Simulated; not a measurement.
# Lu: stress in a strained cell

Lu is deformed so: equal xx and yy strain of -1 %. What stress and forces result, by LAPW, PAW and all-electron datasets made for the crystal?

Method: DFT PBEsol, scalar-relativistic.

**Experimental background.**

The values below are compiled ones from reference works and refer to bulk metal. The hcp phase is the stable form of lutetium at ambient pressure.

At 297 K the lattice constants are a = 3.5052 Å and c = 5.5494 Å [1], so the axial ratio lies below the ideal value for close-packed spheres. Thermal expansion, much stronger along c than along a, and zero-point motion make this cell larger than a static one, by roughly 0.3 % in mean length.

The density is given as 9.842 g/cm³ [3], as 9.84 g/cm³ [4], and as 9.842 g/cm³ at 20 °C [5]. These figures differ only in rounding, and they match the density implied by the cell. Because reference works often copy one another, the agreement is not independent confirmation.

The standard entropy at 298 K is 51.0 J/(mol K) [6]. The 4f shell of lutetium is full, so this entropy contains no contribution from disordered 4f moments. The standard enthalpy of sublimation to gaseous atoms is 427.6 kJ/mol [7].

The bulk modulus at room temperature is 47.6 GPa [2].

Lutetium readily dissolves hydrogen, which expands the lattice, so measured values depend on the purity of the metal. The compiled values suit a general comparison with calculation better than a fine test.

Sources

[1] a printed reference work, on crystal structure data of rare earth metals
[2] a printed reference work, on magnetic and structural properties of rare earth metals
[3] a printed reference work, on physical and magnetic constants of rare-earth metals
[4] a printed reference work, on magnetic properties of rare earth metals
[5] a printed reference work, on unit conversions and physical properties of metals
[6] a printed reference work, on thermodynamic properties of rare-earth metals
[7] a printed reference work, on standard thermodynamic properties of inorganic substances

The runs below aren't set against these values.

### Step 1. The structure to begin with

It takes space group P6_3/mmc (No. 194, hexagonal). The conventional cell has a = 3.510 Å, b = 3.510 Å, c = 5.567 Å, α = 90.00°, β = 90.00°, γ = 120.00°. Lu (site symmetry -6m2) has 12 Lu at 3.44 to 3.51 Å as nearest neighbours.

As a file:

```
Lu
1.0
     3.50990    0.00000    0.00000
    -1.75495    3.03966    0.00000
     0.00000    0.00000    5.56660
Lu
2
Direct
  0.33333 0.66667 0.25000
  0.66667 0.33333 0.75000
```

Atoms are numbered in the order of the input: Lu1, Lu2.

### Step 2. After the deformation

Space group P6_3/mmc before, P6_3/mmc after.

### Step 3. All-electron LAPW

File input.yaml:

```yaml
crystal:
  lattice:
    - [3.4747999005, 0.0, 0.0]
    - [-1.7373999502, 3.009264987, 0.0]
    - [0.0, 0.0, 5.5666]
  atoms:
    - { symbol: Lu, position: [0.3333333333, 0.6666666667, 0.25] }
    - { symbol: Lu, position: [0.6666666667, 0.3333333333, 0.75] }
kpoints:
  mp_grid: { grid: [13, 13, 8] }
  band_path:
    path:
      - [0.0, 0.0, 0.0]
      - [0.5, 0.0, 0.0]
      - [0.3333333333, 0.3333333333, 0.0]
      - [0.0, 0.0, 0.0]
      - [0.0, 0.0, 0.5]
      - [0.5, 0.0, 0.5]
      - [0.3333333333, 0.3333333333, 0.5]
      - [0.0, 0.0, 0.5]
      - [0.5, 0.0, 0.5]
    npoints: 5
scf:
  occupations: { method: fermi_dirac, width: 0.03 }
hamiltonian:
  xc: pbesol
  pseudopotentials: { kind: all_electron, lapw: { basis_error: 0.0005 } }
output:
  forces: true
  stress: true
  eigenvalues: true
```

Run with:

```console
$ dft run input.yaml --threads 1 --pin off --max-ram 3072MiB --backend cpu --events-out ev --progress --plain --runs-dir out
```

What it wrote, shortened:

```text
LAPW: plane waves up to 7.012 Å⁻¹, error target 5.0e-4 eV per atom; small_component_spin mean_spin; Lu in spheres of 1.715 Å, 35 of its electrons in bands, Dirac shells []
[...]
Pseudopotentials: kind: all_electron
Pseudopotential: Lu, LAPW, valence charge 35, Koelling and Harmon's equation, gaussian nucleus
Functional definition: PBEsol
[...]
Crystal: 2 atoms, lattice volume = 58.208 Å³
Basis set: ecut = 187.3409004371096 eV, 313 PW (Γ), exchange–correlation at level 2
Bands: 42, of which v1, the nominal top of the filled ones, is band 35 counted from 1 (34 counted from 0)
Symmetry: 24 space group operations
Space group: P63/mmc (ITA 194), of the structure as read, at distance tolerance 3.9e-5 Å
k-points: 105 of 1352
[...]
SCF iter   1: F=—  HF=-792244.389194 eV  |F-HF|=—  |Δ(HF+E_count)|=         —  Δρ=1.20e-2  dr2=8.58e-2  ethr=1.22e-4  ⟨swp⟩=2.9  Hψ=27934  notcnv=0
[...]
SCF iter   9: F=-792244.245255 eV  HF=-792244.245255 eV  |F-HF|=4.54e-9  |Δ(HF+E_count)|=   1.14e-8  Δρ=4.03e-6  dr2=1.24e-8  ethr=2.14e-10  ⟨swp⟩=2.0  Hψ=13597  notcnv=0
[...]
NSCF: frozen V_eff on 41 k-points
SCF converged after 9 iterations
Free energy (F): -792244.245255 eV
[...]
E sigma→0 (E₀):  -792244.240058 eV
Entropy (-TS):   -0.010394 eV (-5.197 meV/atom)
Fermi energy:    14.865901 eV
[...]
--- Forces (eV/Å), atoms counted from 1 ---
  atom   1  Lu    -0.00000000    -0.00000000     0.00000000
  atom   2  Lu     0.00000000    -0.00000000     0.00000000
[...]
--- Stress (GPa, compression-positive) ---
       -1.914799       0.000000       0.000000
        0.000000      -1.914799       0.000000
        0.000000       0.000000      -3.844854
  P = ⅓ Tr σ = -2.5582 GPa (-25.582 kbar)
--- Band table (eV; the first three rows and the last of 105) ---
[...]
```

It took 83 s on 1 thread of Arm Neoverse N1, shared host; peak memory 0.51 GiB.

This run gives: pressure -2.56 GPa; no gap.

### Step 4. Frozen-core PAW

File input.yaml:

```yaml
crystal:
  lattice:
    - [3.4747999005, 0.0, 0.0]
    - [-1.7373999502, 3.009264987, 0.0]
    - [0.0, 0.0, 5.5666]
  atoms:
    - { symbol: Lu, position: [0.3333333333, 0.6666666667, 0.25] }
    - { symbol: Lu, position: [0.6666666667, 0.3333333333, 0.75] }
kpoints:
  mp_grid: { grid: [13, 13, 8] }
scf:
  occupations: { method: fermi_dirac, width: 0.03 }
hamiltonian:
  xc: pbesol
  pseudopotentials: { kind: paw }
output:
  forces: true
  stress: true
  eigenvalues: true
  efg: { contact_densities: true }
  write_density: true
  write_potential: true
  elf: true
  volumetric_format: npy
```

Run with:

```console
$ dft run input.yaml --threads 1 --pin off --max-ram 3072MiB --backend cpu --events-out ev --progress --plain --runs-dir out
```

What it wrote:

```text
band count auto-derived: 31 (N_el = 50.0; filled up to band 25; 30 by the electrons, moments and atoms)
Lu: output.efg is read without spin–orbit coupling, which moves field gradients at and beside such atoms by some per cent and up to a factor of two; PAW files take it under magnetization.noncollinear and magnetization.spin_orbit
Engine: dft
Pseudopotentials: kind: paw
Pseudopotential: Lu, paw, valence charge 25, recommended cutoff 420 eV (normal)
Functional definition: PBEsol
  exchange = pbesol_x
  correlation = pbesol_c
Crystal: 2 atoms, lattice volume = 58.208 Å³
Basis set: ecut = 420 eV, 1105 PW (Γ), exchange–correlation on 48×48×80 points (8 copies of the dense FFT grid, shifted against one another)
Bands: 31, of which v1, the nominal top of the filled ones, is band 25 counted from 1 (24 counted from 0)
Symmetry: 24 space group operations
Space group: P63/mmc (ITA 194), of the structure as read, at distance tolerance 3.9e-5 Å
k-points: 105 of 1352
Non-local potential: Lu, projectors of the file, l = 0: 3, l = 1: 2, l = 2: 2, l = 3: 3
PAW form: soft (Blöchl's): semilocal exchange-correlation on the pseudo side does not see the compensation charge
PAW frozen core: Lu, regenerated for the run's functional, and the local potential with it (the file was generated under x = pbe(κ = 0.804, μ = 0.2195149727645171), c = pbe(β = 0.06672455060314922))
PAW one-centre angular grid: Lu, 590 points (default); XC on 64 Gauss nodes
Initial density: superposition of atomic densities (neutral atoms: chi_scale 0, normalization atom), corrected by the library's trained network
Initial wavefunctions: pseudopotential atomic-orbital guess
Functional: x = pbesol(κ = 0.804, μ = 0.12345679012345678), c = pbesol(β = 0.046)
SCF iter   1: F=—  HF=-29222.944542 eV  |F-HF|=—  |Δ(HF+E_count)|=         —  Δρ=2.05e-3  dr2=1.70e-3  ethr=1.77e-3  ⟨swp⟩=5.3  Hψ=14038  notcnv=0
preconditioner: auto → Kerker (q_TF=auto, 2.660 Å⁻¹)  [metal: Δε(μ)=0.015 eV  Ē_g=12.631 eV  σ=0.030 eV  W_gap=0.13  n_scr=22 (ndim 8)  ℏωp=33.0 eV  f_vac=0.000  D(μ)=3.43/eV (n_scr^D=34)]
SCF iter   2: F=—  HF=-29222.938652 eV  |F-HF|=—  |Δ(HF+E_count)|=   5.89e-3  Δρ=1.71e-3  dr2=1.46e-3  ethr=3.40e-6  ⟨swp⟩=3.4  Hψ=9732  notcnv=0  defer=86
SCF iter   3: F=—  HF=-29222.937218 eV  |F-HF|=—  |Δ(HF+E_count)|=   1.43e-3  Δρ=9.25e-4  dr2=3.89e-4  ethr=2.92e-6  ⟨swp⟩=2.9  Hψ=7721  notcnv=0  defer=86
SCF iter   4: F=—  HF=-29222.937179 eV  |F-HF|=—  |Δ(HF+E_count)|=   3.94e-5  Δρ=3.47e-4  dr2=5.36e-5  ethr=7.78e-7  ⟨swp⟩=2.0  Hψ=5784  notcnv=0  defer=86
SCF iter   5: F=—  HF=-29222.937177 eV  |F-HF|=—  |Δ(HF+E_count)|=   1.55e-6  Δρ=7.28e-5  dr2=2.36e-6  ethr=1.07e-7  ⟨swp⟩=2.0  Hψ=5745  notcnv=0  defer=86
SCF iter   6: F=—  HF=-29222.937178 eV  |F-HF|=—  |Δ(HF+E_count)|=   7.89e-7  Δρ=2.34e-5  dr2=2.01e-7  ethr=4.72e-9  ⟨swp⟩=3.5  Hψ=7701  notcnv=0  defer=86
SCF iter   7: F=—  HF=-29222.937177 eV  |F-HF|=—  |Δ(HF+E_count)|=   1.03e-6  Δρ=5.03e-6  dr2=8.14e-9  ethr=2.00e-10  ⟨swp⟩=18.2  Hψ=40955  notcnv=0
SCF iter   8: F=-29222.937177 eV  HF=-29222.937177 eV  |F-HF|=3.26e-8  |Δ(HF+E_count)|=   1.19e-7  Δρ=1.94e-6  dr2=6.34e-10  ethr=1.63e-11  ⟨swp⟩=11.8  Hψ=29909  notcnv=0
SCF 1 converged in 8 iterations: F = -29222.937177 eV  dr2 = 6.34e-10
SCF converged after 8 iterations
Free energy (F): -29222.937177 eV
Harris-Foulkes:  -29222.937177 eV  (|F-HF|=3.26e-8)
Internal energy: -29222.926783 eV  (E = F + TS)
E sigma→0 (E₀):  -29222.931980 eV
Entropy (-TS):   -0.010393 eV (-5.197 meV/atom)
Fermi energy:    13.587342 eV
--- Per-component energies (eV) ---
  E_band       = -13.519494
  E_kinetic    = 835.849232
  E_local      = -13468.516494  (includes V_loc(G=0)·N_el)
  E_nonlocal   = 1165.210157
  E_hartree    = 5634.779062
  E_xc         = -431.481308
  E_vxc        = -513.024421  (∫ρ·V_xc dr)
  E_paw        = -14511.376961  (= ΣΔE_a)
  E_vpaw       = 697.404651  (= ΣTr[D̂ρ^β])
  E_aug_tail   = 0.000068  (compensation charges beyond the density's cutoff)
  E_ewald      = -8449.774874
  E_core_change = 2.384335  (= ΣΔE_core)
  E_smearing   = -0.010393  (= −TS)
  E_closure    = -0.000000  (closes the sum)
  Σ components = -29222.937177   (vs F -29222.937177, Δ=0.00e0)
--- Forces (eV/Å), atoms counted from 1 ---
  atom   1  Lu    -0.00000000     0.00000000     0.00000000
  atom   2  Lu     0.00000000    -0.00000000     0.00000000
  max |Σ_I F_I| component: 9.25e-18 eV/Å
--- Stress (GPa, compression-positive) ---
       -1.925142      -0.000000       0.000000
        0.000000      -1.925142       0.000000
        0.000000       0.000000      -3.855008
  P = ⅓ Tr σ = -2.5684 GPa (-25.684 kbar)
--- PAW observables at the nuclei: V_zz in 10²¹ V/m², potentials from the cell's mean, atoms counted from 1 ---
  atom   1  Lu V_zz =    +3.947524   η = 0.0000   by run symmetry: allowed
            electrostatic potential = -13869.215985 V   contact ρ = 6956133.062170 e/Å³
  atom   2  Lu V_zz =    +3.947524   η = 0.0000   by run symmetry: allowed
            electrostatic potential = -13869.215985 V   contact ρ = 6956133.062170 e/Å³
--- Band table (eV; the first three rows and the last of 105) ---
  k-point 0: bands = ["-42.5442", "-42.5119", "-13.4903", "-13.0655", "-13.0655", "-12.9906", "-12.9906", "-12.9694", "7.5458", "8.6442", "8.6445", "8.6524", "8.6836", "8.6836", "8.6929", "8.6929", "8.7001", "8.7001", "8.7078", "8.7354", "8.7354", "8.7502", "8.7537", "11.0899", "14.0996", "15.8011", "15.8011", "15.9717", "16.4805", "16.4805", "17.1655"]
  k-point 1: bands = ["-42.5430", "-42.5131", "-13.4715", "-13.0627", "-13.0627", "-12.9935", "-12.9935", "-12.9903", "7.6579", "8.6372", "8.6504", "8.6538", "8.6767", "8.6767", "8.6952", "8.6952", "8.7023", "8.7023", "8.7065", "8.7384", "8.7384", "8.7503", "8.7535", "10.9399", "14.0812", "15.7457", "15.7457", "15.8560", "16.3878", "16.3878", "17.3452"]
  k-point 2: bands = ["-42.5395", "-42.5167", "-13.4174", "-13.0546", "-13.0546", "-13.0493", "-13.0017", "-13.0017", "7.9851", "8.6333", "8.6454", "8.6648", "8.6702", "8.6702", "8.6855", "8.6855", "8.7025", "8.7160", "8.7160", "8.7426", "8.7426", "8.7507", "8.7532", "10.5021", "14.1190", "15.5418", "15.6636", "15.6636", "16.1685", "16.1685", "17.7857"]
  k-point 104: bands = ["-42.5080", "-42.5080", "-13.3921", "-13.3921", "-13.2670", "-13.2670", "-13.0659", "-13.0659", "8.6692", "8.6692", "8.6825", "8.6825", "8.6883", "8.6883", "8.6934", "8.6934", "8.7038", "8.7038", "8.7103", "8.7103", "8.7291", "8.7291", "12.7189", "12.7189", "13.4105", "13.4105", "13.9741", "13.9741", "16.8368", "16.8368", "19.0619"]
```

It took 34 s on 1 thread of Arm Neoverse N1, shared host; peak memory 0.47 GiB.

Result: pressure -2.57 GPa; no gap; Vzz Lu1 3.95 (η = 0.00) (10²¹ V/m²).

Density in a lattice plane of the grid's cell (edges 3.47 and 5.57 Å, at 0.333 of the third edge), which holds Lu.

Values in e/Å³, 12 rows by 8 columns:
```
 0.13  0.11  0.11  0.15  0.40  0.97  0.79  0.28
 0.20  0.12  0.13  0.35  2.94 12.73  9.45  1.52
 0.27  0.12  0.14  0.59  7.50 40.15 28.63  3.61
 0.20  0.12  0.13  0.35  2.94 12.73  9.45  1.52
 0.13  0.11  0.11  0.15  0.40  0.97  0.79  0.28
 0.11  0.11  0.11  0.11  0.13  0.15  0.14  0.12
 0.13  0.15  0.14  0.12  0.12  0.12  0.12  0.12
 0.20  0.32  0.28  0.17  0.13  0.13  0.13  0.14
 0.27  0.51  0.44  0.21  0.14  0.13  0.13  0.15
 0.20  0.32  0.28  0.17  0.13  0.13  0.13  0.14
 0.13  0.15  0.14  0.12  0.12  0.12  0.12  0.12
 0.11  0.11  0.11  0.11  0.13  0.15  0.14  0.12
```
Columns run along the first of these edges and rows up along the second, over one cell in 8 and 12 even steps from the bottom left corner. Atoms in the plane (fractional): Lu at (0.67, 0.75).

ELF in the same plane.

Ten even steps from ' ' (0.11) to '@' (0.87):
```
..--====--..      ....      
  ::==--..    ::++****==..  
  ..::::    ::##@@@@@@%%++..
    ....  ..++@@@@@@@@@@%%--
    ....  ..**@@@@@@@@@@%%==
    ....  ..++@@@@@@@@@@%%--
  ..::::    ::##@@@@@@%%++..
  ::==--..    ::++****==..  
..--====--..      ....      
----------::....        ..::
..........::::------------::
            ::==++****++--..
            ..--**####++::  
  ......      ::++##**==..  
  ..::::..    ::++##**==..  
  ......      ::++##**==..  
            ..--**####++::  
            ::==++****++--..
..........::::------------::
----------::....        ..::
```
Columns run along the first of these edges and rows up along the second, over one cell in 14 and 20 even steps from the bottom left corner. Atoms in the plane (fractional): Lu at (0.67, 0.75).

Both are smooth fields of the valence electrons: close to the nuclei they are not physical.

Outside the cores ELF peaks at 0.73 between the atoms, 2.4 Å from Lu.

### Step 5. Datasets made for this crystal

input.yaml, as its differences from that of step 4:

```diff
@@ -14,3 +14,3 @@
   xc: pbesol
-  pseudopotentials: { kind: paw }
+  pseudopotentials: { kind: all_electron, datasets: crystal }
 output:
@@ -20,5 +20 @@
   efg: { contact_densities: true }
-  write_density: true
-  write_potential: true
-  elf: true
-  volumetric_format: npy
```

Run with:

```console
$ dft run input.yaml --threads 1 --pin off --max-ram 3072MiB --backend cpu --events-out ev --progress --plain --runs-dir out
```

What it wrote, shortened:

```text
[...]
band count auto-derived: 35 (N_el = 50.0; filled up to band 25; 30 by the electrons, moments and atoms)
Lu: output.efg is read without spin–orbit coupling, which moves field gradients at and beside such atoms by some per cent and up to a factor of two; PAW files take it under magnetization.noncollinear and magnetization.spin_orbit
[...]
Pseudopotentials: kind: all_electron
Pseudopotential: Lu, paw, valence charge 25, recommended cutoff 340 eV (normal), Koelling and Harmon's equation, gaussian nucleus
Functional definition: PBEsol
[...]
Crystal: 2 atoms, lattice volume = 58.208 Å³
Basis set: ecut = 340 eV, 833 PW (Γ), exchange–correlation on 48×48×72 points (8 copies of the dense FFT grid, shifted against one another)
Bands: 35, of which v1, the nominal top of the filled ones, is band 25 counted from 1 (24 counted from 0)
Symmetry: 24 space group operations
[...]
Fermi energy:    14.865853 eV
[...]
  The terms above E_closure are by the made datasets' own strengths, without shells solved beside the bands.
--- Forces (eV/Å), atoms counted from 1 ---
  atom   1  Lu     0.00000000     0.00000000     0.00000000
  atom   2  Lu     0.00000000    -0.00000000     0.00000000
[...]
--- Stress (GPa, compression-positive) ---
       -1.915476       0.000000       0.000000
        0.000000      -1.915476       0.000000
        0.000000       0.000000      -3.845875
  P = ⅓ Tr σ = -2.5589 GPa (-25.589 kbar)
--- PAW observables at the nuclei: V_zz in 10²¹ V/m², potentials from the cell's mean, atoms counted from 1 ---
  atom   1  Lu V_zz =    +4.030553   η = 0.0000   by run symmetry: allowed
            electrostatic potential = -13866.548177 V   contact ρ = 6953011.828554 e/Å³
  atom   2  Lu V_zz =    +4.030553   η = 0.0000   by run symmetry: allowed
            electrostatic potential = -13866.548177 V   contact ρ = 6953011.828554 e/Å³
--- Band table (eV; the first three rows and the last of 105) ---
[...]
```

Wall time 52 s (1 thread of Arm Neoverse N1, shared host); peak memory 0.79 GiB.

Result: pressure -2.56 GPa; no gap; Vzz Lu1 4.03 (η = 0.00) (10²¹ V/m²).

### Step 6. Side by side

Stress (GPa, compression positive):

| method | xx | yy | zz | yz | xz | xy |
| --- | --- | --- | --- | --- | --- | --- |
| LAPW | -1.91 | -1.91 | -3.84 | 0.00 | 0.00 | 0.00 |
| PAW | -1.93 | -1.93 | -3.86 | 0.00 | 0.00 | 0.00 |
| crystal datasets | -1.92 | -1.92 | -3.85 | 0.00 | 0.00 | 0.00 |

| method | pressure (GPa) | Vzz Lu1 (10²¹ V/m²) | SCF cycles, all passes |
| --- | --- | --- | --- |
| LAPW | -2.56 | – | 9 |
| PAW | -2.57 | 3.95 | 8 |
| crystal datasets | -2.56 | 4.03 | 9 |

### Step 7. Summary of results

| quantity | value |
| --- | --- |
| pressure | LAPW -2.56, PAW -2.57, crystal datasets -2.56 GPa |
| largest shear or deviatoric stress (LAPW) | 1.29 GPa |

The largest part of the stress beyond the pressure is 1.29 GPa in size, in the zz component; the atoms are carried along and not relaxed. No run of the undeformed cell stands beside it, so the pressure holds what the given cell had before the change. PAW: stress within 0.01 GPa of LAPW. Crystal datasets: stress within 0.01 GPa of LAPW. Spin-orbit coupling is left out, though the cell holds Lu; in elements this heavy it can shift bands and gaps by tenths of an eV.
